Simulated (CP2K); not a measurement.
# HNO2 (nitrous acid), run twice

Wanted: a single-point energy of HNO2 (nitrous acid), HF-D4/ccGRB-D (core potential, ngrids 4).

The results are computed with CP2K 2026.2.

4 further runs of the same task are left out: 4 set aside as unsound or not needed.

**What is known from experiment.**

Nitrous acid has planar trans and cis conformers, which need separate calculations. For the ideal gas at 0 K, a reference work gives formation enthalpies from the elements of $-17.37 \pm 0.32$ kcal/mol (trans) and $-16.85 \pm 0.32$ kcal/mol (cis) [1]. Another compilation gives $-78.66$ and $-76.57$ kJ/mol, respectively, for the gas [2]; these fit room temperature rather than 0 K, since the thermal shift makes the formation enthalpy more negative by roughly 6 kJ/mol. Both place trans lower, by $0.52$ kcal/mol [1] and $2.09$ kJ/mol [2]. Zero-point energy makes the 0 K formation enthalpies less negative than static reaction energies, by roughly 5 kcal/mol. The total dipole moment of the gas-phase cis conformer is compiled as $1.423$ D [4].

Infrared spectra were taken at 11 K in solid argon, on material sublimed from electron-irradiated ice and redeposited with the argon; both conformers were identified by comparison with literature band positions [3]. The trans lines include the O–H stretch at $3568.4$ cm$^{-1}$, the N=O stretch at $1688.1$ cm$^{-1}$ and, as the lower member of a close pair, the N–O–H bend at $1263.8$ cm$^{-1}$ [3]. For cis, the N=O stretch lies at $1632.8$ cm$^{-1}$ and the N–O stretch at $850.2$ cm$^{-1}$ [3]. These are anharmonic fundamentals of a molecule held in a matrix. A harmonic calculation should place the O–H stretch higher, by roughly 200 cm$^{-1}$, mostly through anharmonicity, with a smaller contribution from the lowering of this mode by argon.

Sources

[1] a printed reference work, on enthalpies of formation of small gas molecules
[2] a printed reference work, on thermochemical data and chemical exergy of inorganic compounds
[3] "VIZSLA -- Versatile Ice Zigzag Sublimation Setup for Laboratory Astrochemistry" (2021, arXiv:2107.00445)
[4] a printed reference work, on electric dipole moments of small molecules

This is context; the session makes no direct comparison.

**1. The structure to begin with**

The species is HNO2 (4 atoms), meant as a singlet with charge 0. SMILES: `O=NO`. The shape is that of a PBE0-D4/def2-TZVP optimisation.

Bond lengths: O1–N2 1.162 Å, N2–O3 1.397 Å, O3–H4 0.967 Å. Angles: O1–N2–O3 111.2°, N2–O3–H4 102.9°.

**2. Try one**

Input file qs.inp:

```
&FORCE_EVAL
  METHOD QUICKSTEP
  &DFT
    BASIS_SET_FILE_NAME BASIS_ccGRB_UZH
    POTENTIAL_FILE_NAME POTENTIAL_UZH
    CHARGE -2
    &QS
      METHOD GAPW_XC
      EPS_DEFAULT 1.0E-10
    &END QS
    &MGRID
      CUTOFF 250
      REL_CUTOFF 40
      NGRIDS 4
    &END MGRID
    &POISSON
      PERIODIC NONE
      POISSON_SOLVER MULTIPOLE
    &END POISSON
    &SCF
      SCF_GUESS ATOMIC
      EPS_SCF 1.0E-06
      MAX_SCF 97
      ADDED_MOS 5
      &DIAGONALIZATION
        ALGORITHM STANDARD
      &END DIAGONALIZATION
      &MIXING
        METHOD DIRECT_P_MIXING
        ALPHA 0.4
      &END MIXING
    &END SCF
    &XC
      &XC_FUNCTIONAL NONE
      &END XC_FUNCTIONAL
      &HF
        FRACTION 1
        &SCREENING
          EPS_SCHWARZ 1.0E-09
        &END SCREENING
        &MEMORY
          MAX_MEMORY 1050
        &END MEMORY
      &END HF
      &VDW_POTENTIAL
        POTENTIAL_TYPE PAIR_POTENTIAL
        &PAIR_POTENTIAL
          TYPE DFTD4
          REFERENCE_FUNCTIONAL HF
        &END PAIR_POTENTIAL
      &END VDW_POTENTIAL
    &END XC
    &PRINT
      &MOMENTS
        PERIODIC F
        REFERENCE COM
        MAX_MOMENT 1
      &END MOMENTS
      &MO ON
        ENERGIES T
        OCCUPATION_NUMBERS T
        NDIGITS 6
        &EACH
          QS_SCF 0
        &END EACH
        ADD_LAST NUMERIC
      &END MO
      &HIRSHFELD OFF
      &END HIRSHFELD
    &END PRINT
  &END DFT
  &SUBSYS
    &CELL
      ABC 7.8 7.9 9.8
      PERIODIC NONE
    &END CELL
    &COORD
      O      4.292395     3.989600     6.279620
      N      4.198895     3.522970     5.219730
      O      3.516095     4.377030     4.349710
      H      3.507605     3.879880     3.520380
    &END COORD
    &KIND O
      BASIS_SET ccGRB-D-q6
      POTENTIAL GTH-PBE0-q6
    &END KIND
    &KIND N
      BASIS_SET ccGRB-D-q5
      POTENTIAL GTH-PBE0-q5
    &END KIND
    &KIND H
      BASIS_SET ccGRB-D-q1
      POTENTIAL GTH-PBE0-q1
    &END KIND
  &END SUBSYS
&END FORCE_EVAL

&GLOBAL
  PROJECT qs
  RUN_TYPE ENERGY
  PRINT_LEVEL MEDIUM
&END GLOBAL
```

Command:

```console
$ OMP_NUM_THREADS=1 cp2k.psmp qs.inp > qs.out
```

The program printed:

```text
CP2K| version string:                                       CP2K version 2026.2
[...]
 GLOBAL| Method name                                                        CP2K
[...]
 GLOBAL| Run type                                                         ENERGY
[...]
 DFT| Spin restricted Kohn-Sham (RKS) calculation                            RKS
 DFT| Multiplicity                                                             1
[...]
 DFT| Charge                                                                  -2
[...]
 QS| Method:                                                             GAPW_XC
[...]
 QS| Density cutoff [a.u.]:                                                125.0
[...]
 QS| Relative density cutoff [a.u.]:                                        20.0
[...]
                             - Atoms:                                          4
[...]
                             - Spherical basis functions:                     44
[...]
 Number of electrons:                                                         20
[...]
     1 P_Mix/Diag. 0.40E+00    0.4     3.09714377       -42.7345206810 -4.27E+01
[...]
    49 DIIS/Diag.  0.12E-06    0.1     0.00000058       -41.1638745750 -7.18E-13
  *** SCF run converged in    49 steps ***
[...]
  Overlap energy of the core charge distribution:               0.00000010292893
  Self energy of the core charge distribution:               -108.56146496612999
  Core Hamiltonian energy:                                     32.31165077430235
  Hartree energy:                                              44.70372217163227
  Exchange-correlation energy:                                  0.00000000000000
  Hartree-Fock Exchange energy:                                -9.60781257856182
  Dispersion energy:                                           -0.00997007918044
[...]
                     Mulliken Population Analysis
 #  Atom  Element  Kind  Atomic population                           Net charge
       1     O        1          6.779130                             -0.779130
       2     N        2          5.398528                             -0.398528
       3     O        1          6.381561                             -0.381561
       4     H        3          1.440781                             -0.440781
 # Total charge                             20.000000                 -2.000000
[...]
  Dipole moment [Debye]
    X= -0.1732800E+00 Y=  0.9730217E+00 Z=  0.9391228E+00  Total=      1.3633594
 ENERGY| Total FORCE_EVAL ( QS ) energy [hartree]            -41.163874575008691
[...]
```

Wall time 6 s (1 thread of Arm Neoverse V2, shared host); peak memory 0.33 GiB.

**3. What went wrong**

The program ended normally, but the settings are unsound, so its numbers aren't properties of the molecule.

Cause: the charge typed isn't that of the species meant. To mend it: charge 0 in place of -2.

**4. The mended input**

Input file qs.inp:

```
&GLOBAL
    PROJECT qs
    RUN_TYPE ENERGY
    PRINT_LEVEL MEDIUM
&END GLOBAL

&FORCE_EVAL
    METHOD Quickstep
    &DFT
        BASIS_SET_FILE_NAME BASIS_ccGRB_UZH
        POTENTIAL_FILE_NAME POTENTIAL_UZH
        CHARGE 0
        MULTIPLICITY 1
        # Quickstep
        &QS
            METHOD GAPW_XC
            EPS_DEFAULT 1.0E-10
        &END QS
        # plane-wave cutoff in Ry
        &MGRID
            CUTOFF 250
            REL_CUTOFF 40
            NGRIDS 4
        &END MGRID
        &POISSON
            PERIODIC NONE
            POISSON_SOLVER MULTIPOLE
        &END POISSON
        # self-consistent field
        &SCF
            SCF_GUESS ATOMIC
            EPS_SCF 1.0E-06
            MAX_SCF 150
            ADDED_MOS 5
            &DIAGONALIZATION
                ALGORITHM STANDARD
            &END DIAGONALIZATION
            &MIXING
                METHOD DIRECT_P_MIXING
                ALPHA 0.4
            &END MIXING
        &END SCF
        # exchange and correlation
        &XC
            &XC_FUNCTIONAL NONE
            &END XC_FUNCTIONAL
            &HF
                FRACTION 1
                &SCREENING
                    EPS_SCHWARZ 1.0E-09
                    SCREEN_ON_INITIAL_P F
                &END SCREENING
                &INTERACTION_POTENTIAL
                    POTENTIAL_TYPE COULOMB
                &END INTERACTION_POTENTIAL
                &MEMORY
                    MAX_MEMORY 1050
                &END MEMORY
            &END HF
            &VDW_POTENTIAL
                POTENTIAL_TYPE PAIR_POTENTIAL
                &PAIR_POTENTIAL
                    TYPE DFTD4
                    REFERENCE_FUNCTIONAL HF
                &END PAIR_POTENTIAL
            &END VDW_POTENTIAL
        &END XC
        &PRINT
            &MOMENTS
                PERIODIC F
                REFERENCE COM
                MAX_MOMENT 1
            &END MOMENTS
            &MO ON
                ENERGIES T
                OCCUPATION_NUMBERS T
                NDIGITS 6
                &EACH
                    QS_SCF 0
                &END EACH
                ADD_LAST NUMERIC
            &END MO
            &HIRSHFELD OFF
            &END HIRSHFELD
        &END PRINT
    &END DFT
    &SUBSYS
        # box in angstrom
        &CELL
            ABC [angstrom] 7.8 7.9 9.8
            PERIODIC NONE
        &END CELL
        &COORD
            O      4.292395     3.989600     6.279620
            N      4.198895     3.522970     5.219730
            O      3.516095     4.377030     4.349710
            H      3.507605     3.879880     3.520380
        &END COORD
        &KIND O
            BASIS_SET ccGRB-D-q6
            POTENTIAL GTH-PBE0-q6
        &END KIND
        &KIND N
            BASIS_SET ccGRB-D-q5
            POTENTIAL GTH-PBE0-q5
        &END KIND
        &KIND H
            BASIS_SET ccGRB-D-q1
            POTENTIAL GTH-PBE0-q1
        &END KIND
    &END SUBSYS
&END FORCE_EVAL
```

Command:

```console
$ OMP_NUM_THREADS=1 cp2k.psmp qs.inp > qs.out
```

The program printed:

```text
CP2K| version string:                                       CP2K version 2026.2
[...]
 GLOBAL| Method name                                                        CP2K
[...]
 GLOBAL| Run type                                                         ENERGY
[...]
 DFT| Spin restricted Kohn-Sham (RKS) calculation                            RKS
 DFT| Multiplicity                                                             1
[...]
 DFT| Charge                                                                   0
[...]
 QS| Method:                                                             GAPW_XC
[...]
 QS| Density cutoff [a.u.]:                                                125.0
[...]
 QS| Relative density cutoff [a.u.]:                                        20.0
[...]
                             - Atoms:                                          4
[...]
                             - Spherical basis functions:                     44
[...]
 Number of electrons:                                                         18
[...]
     1 P_Mix/Diag. 0.40E+00    0.4     0.65963188       -41.7031622741 -4.17E+01
[...]
    21 DIIS/Diag.  0.51E-06    0.1     0.00000043       -41.6436620176 -2.27E-12
  *** SCF run converged in    21 steps ***
[...]
  Overlap energy of the core charge distribution:               0.00000010292893
  Self energy of the core charge distribution:               -108.56146496612999
  Core Hamiltonian energy:                                     31.00854111937212
  Hartree energy:                                              44.90267159966754
  Exchange-correlation energy:                                  0.00000000000000
  Hartree-Fock Exchange energy:                                -8.98797660750086
  Dispersion energy:                                           -0.00543326589970
[...]
                     Mulliken Population Analysis
 #  Atom  Element  Kind  Atomic population                           Net charge
       1     O        1          6.173710                             -0.173710
       2     N        2          4.759990                              0.240010
       3     O        1          6.251250                             -0.251250
       4     H        3          0.815050                              0.184950
 # Total charge                             18.000000                 -0.000000
[...]
  Dipole moment [Debye]
    X= -0.1523584E+00 Y= -0.1044210E+01 Z= -0.2178475E+01  Total=      2.4206070
 ENERGY| Total FORCE_EVAL ( QS ) energy [hartree]            -41.643662017561937
[...]
```

It took 3.3 s on 1 thread of Arm Neoverse V2, shared host; peak memory 0.33 GiB.

**5. Results**

At HF-D4/ccGRB-D (core potential, ngrids 4):

| quantity | value |
| --- | --- |
| total energy | -41.64366 Eh |
| dipole moment | 2.42 D |
| HOMO energy | -12.32 eV |
| LUMO energy | 2.84 eV |
| HOMO–LUMO gap | 15.16 eV |
| dispersion energy | -14.27 kJ/mol |
